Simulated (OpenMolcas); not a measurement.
# BF3 (SMILES FB(F)F): levels of theory compared

Wanted: a comparison of 6 runs (B3LYP/6-31G*, PBE0/aug-cc-pVDZ, TPSS/aug-cc-pVDZ, r2SCAN/aug-cc-pVDZ, revPBE/aug-cc-pVDZ, MP2/aug-cc-pVDZ) of BF3. 

Program for the calculation: OpenMolcas 26.06.

**What is known from experiment.**

Boron trifluoride is a planar molecule of $D_{3h}$ symmetry. A compiled B–F distance, obtained from electron diffraction and infrared data, is $1.313$ Å [8].

Compiled vibrational fundamentals for the isotopologue $^{10}$BF$_3$ are $888\ \mathrm{cm^{-1}}$ for $\nu_1$ ($A_1'$), $718\ \mathrm{cm^{-1}}$ for $\nu_2$ ($A_2''$), $1505\ \mathrm{cm^{-1}}$ for $\nu_3$ ($E'$) and $482\ \mathrm{cm^{-1}}$ for $\nu_4$ ($E'$) [6]. In absolute terms the boron mass matters most for $\nu_3$, which lies some $50\ \mathrm{cm^{-1}}$ lower in the more abundant $^{11}$BF$_3$, whereas $\nu_1$ leaves the boron atom at rest and is almost unaffected. Compared with a static calculation, vibrational averaging lengthens the bond by a few thousandths of an ångström, and anharmonicity places the fundamentals about 1–2 % below the harmonic wavenumbers.

The compiled enthalpy of formation of the gas from the elements is $-271.082\ \mathrm{kcal\,mol^{-1}}$ at 0 K [1] and $-1135.95 \pm 0.8\ \mathrm{kJ\,mol^{-1}}$ at 298.15 K [2]. The standard molar entropy of the gas at 298.15 K is given as $254.12\ \mathrm{J\,mol^{-1}\,K^{-1}}$ [5].

Compiled ionisation energies from ultraviolet photoelectron spectroscopy cover four bands. The first, assigned to $1a_2'$, has an adiabatic energy of $15.57 \pm 0.02$ eV and a vertical energy of $15.95 \pm 0.02$ eV [4]. In the same order, the values are $16.30 \pm 0.01$ and $16.67 \pm 0.01$ eV for $1e''$, $16.92 \pm 0.01$ and $17.14 \pm 0.01$ eV for $3e'$, and $18.98 \pm 0.01$ and $19.13 \pm 0.02$ eV for $1a_2''$ [4]. The assignment of the first three bands is disputed: another study gives them to $3e'$, $1a_2'$ and $1e''$, in that order [4]. The gap between adiabatic and vertical energies narrows from $0.38$ eV in the first band to $0.15$ eV in the last.

Vacuum-ultraviolet absorption was measured with synchrotron radiation on gas enriched in $^{10}$B, at pressures up to 101 kPa; the uncertainty of $\pm 0.25$ nm on each peak reflects the spectrometer resolution [3]. The absorption in this range is very weak. Peaks occur at $137.88$, $139.41$ and $140.76$ nm in one band, and at $154.56$, $157.37$ and $159.95$ nm in a second [3]. A third band has peaks at $193.97$, $195.59$, $197.04$, $198.62$, $200.16$, $201.70$ and $203.37$ nm, tentatively read as a vibrational series of a transition that changes the molecular symmetry [3]. Neighbouring peaks in this band are about $0.05$ eV apart; if the reading is right, they mark vibronic levels, and no single one gives the vertical excitation energy. At shorter wavelengths, earlier work quoted in the same paper found its longest-wavelength distinctive feature at 95 nm, with a peak cross section of 45 Mb [3].

The compiled average dipole polarizability of the ground state is $3.31 \times 10^{-24}\ \mathrm{cm^3}$ [7]. This is well above the usual electronic polarizability, about $2.4 \times 10^{-24}\ \mathrm{cm^3}$, and is unsuited to comparison with a purely electronic result.

Compiled nuclear magnetic resonance data give a $^{19}$F shift of $-131$ ppm relative to CFCl$_3$, a $^{11}$B shift of $10$ ppm relative to Et$_2$O·BF$_3$, and a one-bond $^{11}$B–$^{19}$F coupling of $15$ Hz [9].

Sources

[1] a printed reference work, on thermochemical data of barium, beryllium, bismuth, boron compounds
[2] a printed reference work, on standard thermochemical values of elements and compounds
[3] "High-resolution, vacuum-ultraviolet absorption spectrum of boron trifluoride" (2014, arXiv:1410.4737)
[4] a printed reference work, on ultraviolet photoelectron ionization energies of small molecules
[5] a printed reference work, on thermodynamic functions of common elements and compounds
[6] a printed reference work, on vibrational frequencies of planar XY3 molecules and ions
[7] a printed reference work, on average electric dipole polarizabilities of molecules
[8] a printed reference work, on gas-phase structures of small inorganic molecules
[9] a printed reference work, on NMR chemical shifts and coupling constants of heteronuclei

The runs below aren't set against these values.

## 1. The system as given

BF3: 4 atoms, total charge 0, spin state singlet. As SMILES, `FB(F)F`. The coordinates come from a PBE0-D4/def2-TZVP relaxation.

Bond lengths: F1–B2 1.311 Å, B2–F3 1.311 Å, B2–F4 1.311 Å. Angles: F1–B2–F3 120.0°, F1–B2–F4 120.0°, F3–B2–F4 120.0°.

## 2. Energy and forces at B3LYP/6-31G(d) (Cartesian functions) (run 1)

File struct.xyz:

```xyz
4

F      0.543870     0.210740     1.174280
B      0.000020     0.000000     0.000010
F     -0.265170    -1.223510    -0.389620
F     -0.278730     1.012770    -0.784660
```

File calc.input:

```
* BF3 Kohn-Sham DFT
&gateway
baslib
$CurrDir
coord
struct.xyz
basis
6-31Gs
group
NoSym
&seward
gridinput
Grid=UltraFine
End of Grid
&scf
ksdft
B3LYP
thresholds
1e-10 1e-07 1e-07 1e-05
prorbitals
1
&alaska
```

The basis set 6-31G* is read from a file made from the Basis Set Exchange's data (not shown).

On the command line:

```console
$ export MOLCAS_MEM=1860
$ pymolcas calc.input > calc.log
```

Output:

```text
--- Start Module: gateway ---
[...]
--- Stop Module: gateway /rc=_RC_ALL_IS_WELL_ ---
[...]
      Basis functions           60
[...]
--- Start Module: scf ---
[...]
       Convergence after  10 Iterations
[...]
::    Total KS-DFT energy                            -324.5531058321
[...]
      Total spin, S                                     0.0000000000
[...]
      Total electronic charge=   32.000000
      Total            charge=   -0.000000
[...]
      Dipole Moment (debye):
      Origin of the operator (angstrom)=   -0.0000    0.0000    0.0000
                   X=  1.4884E-04               Y=  6.4538E-06               Z=  8.4584E-05           Total=  1.7132E-04
      Quadrupole Moment (debye*angstrom):
[...]
--- Stop Module: scf /rc=_RC_ALL_IS_WELL_ ---
[...]
--- Start Module: alaska ---
[...]
 *              Molecular gradients               *
 **************************************************
  Irreducible representation: a
 ------------------------------------------------------------------------------------------
                              X                       Y                       Z
 ------------------------------------------------------------------------------------------
  F1               -2.99846867635889E-03   -1.16025041277901E-03   -6.46851116851721E-03
  B2                1.09229244449500E-05    2.68959618485711E-06    6.79896736641641E-06
  F3                1.45639783778506E-03    6.74045094822162E-03    2.14236506258292E-03
  F4                1.53114791413467E-03   -5.58289013162749E-03    4.31934713852833E-03
 ------------------------------------------------------------------------------------------
--- Stop Module: alaska /rc=_RC_ALL_IS_WELL_ ---
[...]
```

Run time: 8.1 s. Hardware: 1 thread of Arm Neoverse V2, shared host; peak memory 0.39 GiB.

## 3. Energy and forces at PBE0/aug-cc-pVDZ (run 2)

File mol.input:

```
>>> EXPORT MOLCAS_PRINT=2

&GATEWAY
 BASLIB
 $CurrDir
 COORD
 4
 angstrom
 F        0.543870       0.210740       1.174280
 B        0.000020       0.000000       0.000010
 F       -0.265170      -1.223510      -0.389620
 F       -0.278730       1.012770      -0.784660
 BASIS
 aug-cc-pVDZ
 GROUP
 NoSym

&SEWARD
 GRIDINPUT
 Grid=UltraFine
 End of Grid

&SCF
 KSDFT
 PBE0
 THRESHOLDS
 1e-10 1e-07 1e-07 1e-05
 PRORBITALS
 1 1

&ALASKA
```

The basis set aug-cc-pVDZ is read from a file made from the Basis Set Exchange's data (not shown).

On the command line:

```console
$ export MOLCAS_MEM=1860
$ pymolcas mol.input > mol.log
```

Output:

```text
--- Start Module: gateway ---
[...]
--- Stop Module: gateway /rc=_RC_ALL_IS_WELL_ ---
[...]
      Basis functions           92
[...]
--- Start Module: scf ---
[...]
       Convergence after  12 Iterations
[...]
::    Total KS-DFT energy                            -324.2742893570
[...]
      Total spin, S                                     0.0000000000
[...]
      Total electronic charge=   32.000000
      Total            charge=   -0.000000
[...]
      Dipole Moment (debye):
      Origin of the operator (angstrom)=   -0.0000    0.0000    0.0000
                   X=  1.5220E-04               Y=  6.8281E-06               Z=  8.5780E-05           Total=  1.7484E-04
      Quadrupole Moment (debye*angstrom):
[...]
--- Stop Module: scf /rc=_RC_ALL_IS_WELL_ ---
[...]
--- Start Module: alaska ---
[...]
 *              Molecular gradients               *
 **************************************************
  Irreducible representation: a
 ------------------------------------------------------------------------------------------
                              X                       Y                       Z
 ------------------------------------------------------------------------------------------
  F1               -5.40751818967333E-03   -2.09396265228357E-03   -1.16695996405678E-02
  B2                1.11100067508789E-05    1.97275397691623E-06    6.74160861729615E-06
  F3                2.63068208188066E-03    1.21602470141653E-02    3.86780339953496E-03
  F4                2.76572610103054E-03   -1.00682571158561E-02    7.79505463238017E-03
 ------------------------------------------------------------------------------------------
--- Stop Module: alaska /rc=_RC_ALL_IS_WELL_ ---
[...]
```

It took 19 s on 1 thread of Arm Neoverse V2, shared host; peak memory 0.51 GiB.

Runs 3 to 5 aren't shown in full; the table further down has their settings and results.

## 4. The energy at MP2/aug-cc-pVDZ (run 6)

File calc.inp:

```
* BF3 MP2

&GATEWAY
 BASLIB=$CurrDir
 BASISSET
 F.aug-cc-pVDZ....
 F1 0.543870 0.210740 1.174280 angstrom
 F3 -0.265170 -1.223510 -0.389620 angstrom
 F4 -0.278730 1.012770 -0.784660 angstrom
 End of Basis
 BASISSET
 B.aug-cc-pVDZ....
 B2 0.000020 0.000000 0.000010 angstrom
 End of Basis

&SEWARD

&SCF
 THRESHOLDS=1e-10 1e-07 1e-07 1e-05
 PRORBITALS=1 2

&MBPT2
 FROZEN=4
```

The basis set aug-cc-pVDZ is read from a file made from the Basis Set Exchange's data (not shown).

On the command line:

```console
$ export MOLCAS_MEM=1860
$ pymolcas calc.inp > calc.log
```

Output:

```text
--- Start Module: gateway ---
[...]
--- Stop Module: gateway /rc=_RC_ALL_IS_WELL_ ---
[...]
      Basis functions           92
[...]
--- Start Module: scf ---
[...]
       Convergence after  12 Iterations
[...]
::    Total SCF energy                               -323.2227187331
[...]
      Total spin, S                                     0.0000000000
[...]
      Total electronic charge=   32.000000
      Total            charge=   -0.000000
[...]
      Dipole Moment (debye):
      Origin of the operator (angstrom)=   -0.0000   -0.0000    0.0000
                   X=  1.8240E-04               Y=  6.5041E-06               Z=  9.1170E-05           Total=  2.0402E-04
      Quadrupole Moment (debye*angstrom):
[...]
--- Stop Module: scf /rc=_RC_ALL_IS_WELL_ ---
[...]
--- Start Module: mbpt2 ---
[...]
WARNING!
Default frozen orbitals as non valence orbitals is overwritten by user input.
Default values:   4
[...]
       Reference weight ( Cref**2 )         =        0.87065
::    Total MBPT2 energy                             -323.9046771414
[...]
      Total MBPT2 calculations                           0.27      0.30
--- Stop Module: mbpt2 /rc=_RC_ALL_IS_WELL_ ---
[...]
```

Wall time 6.3 s (1 thread of Arm Neoverse V2, shared host); peak memory 0.51 GiB.

## 5. Overview of the runs

```csv
run,level,Cartesian functions,task,energy (Eh),dipole moment (D) of the reference,HOMO energy (eV),LUMO energy (eV),wall time
1,B3LYP/6-31G* (Cartesian functions),yes,gradient,-324.553106,0.00,-11.26,1.08,8.1 s
2,PBE0/aug-cc-pVDZ,no,gradient,-324.274289,0.00,-12.29,-0.16,19 s
3,TPSS/aug-cc-pVDZ,no,gradient,-324.614368,0.00,-10.20,-0.67,26 s
4,r2SCAN/aug-cc-pVDZ,no,gradient,-324.453332,0.00,-10.61,-0.11,25 s
5,revPBE/aug-cc-pVDZ,no,gradient,-324.476989,0.00,-10.00,-0.86,20 s
6,MP2/aug-cc-pVDZ,no,energy,-323.904677,0.00,-18.09,1.33,6.3 s
```

## 6. Results

| quantity | value |
| --- | --- |
| run 6: total energy | -323.90468 Eh |
| run 6: dipole moment (mean-field density) | 0.00 D |
| run 6: HOMO energy (Hartree–Fock orbitals) | -18.09 eV |
| run 6: LUMO energy (Hartree–Fock orbitals) | 1.33 eV |
| run 6: HOMO–LUMO gap (Hartree–Fock orbitals) | 19.42 eV |
| run 6: correlation energy (4 core orbitals frozen) | -682.0 mEh |

What this shows: Over runs 1, 2, 3, 4, 5 the HOMO–LUMO gap runs from 9.14 eV (revPBE/aug-cc-pVDZ) to 12.34 eV (B3LYP/6-31G*). The two ends differ in method and basis. Totals of different functionals can't be ranked against each other. All runs together took 1.7 min, the longest 26 s.
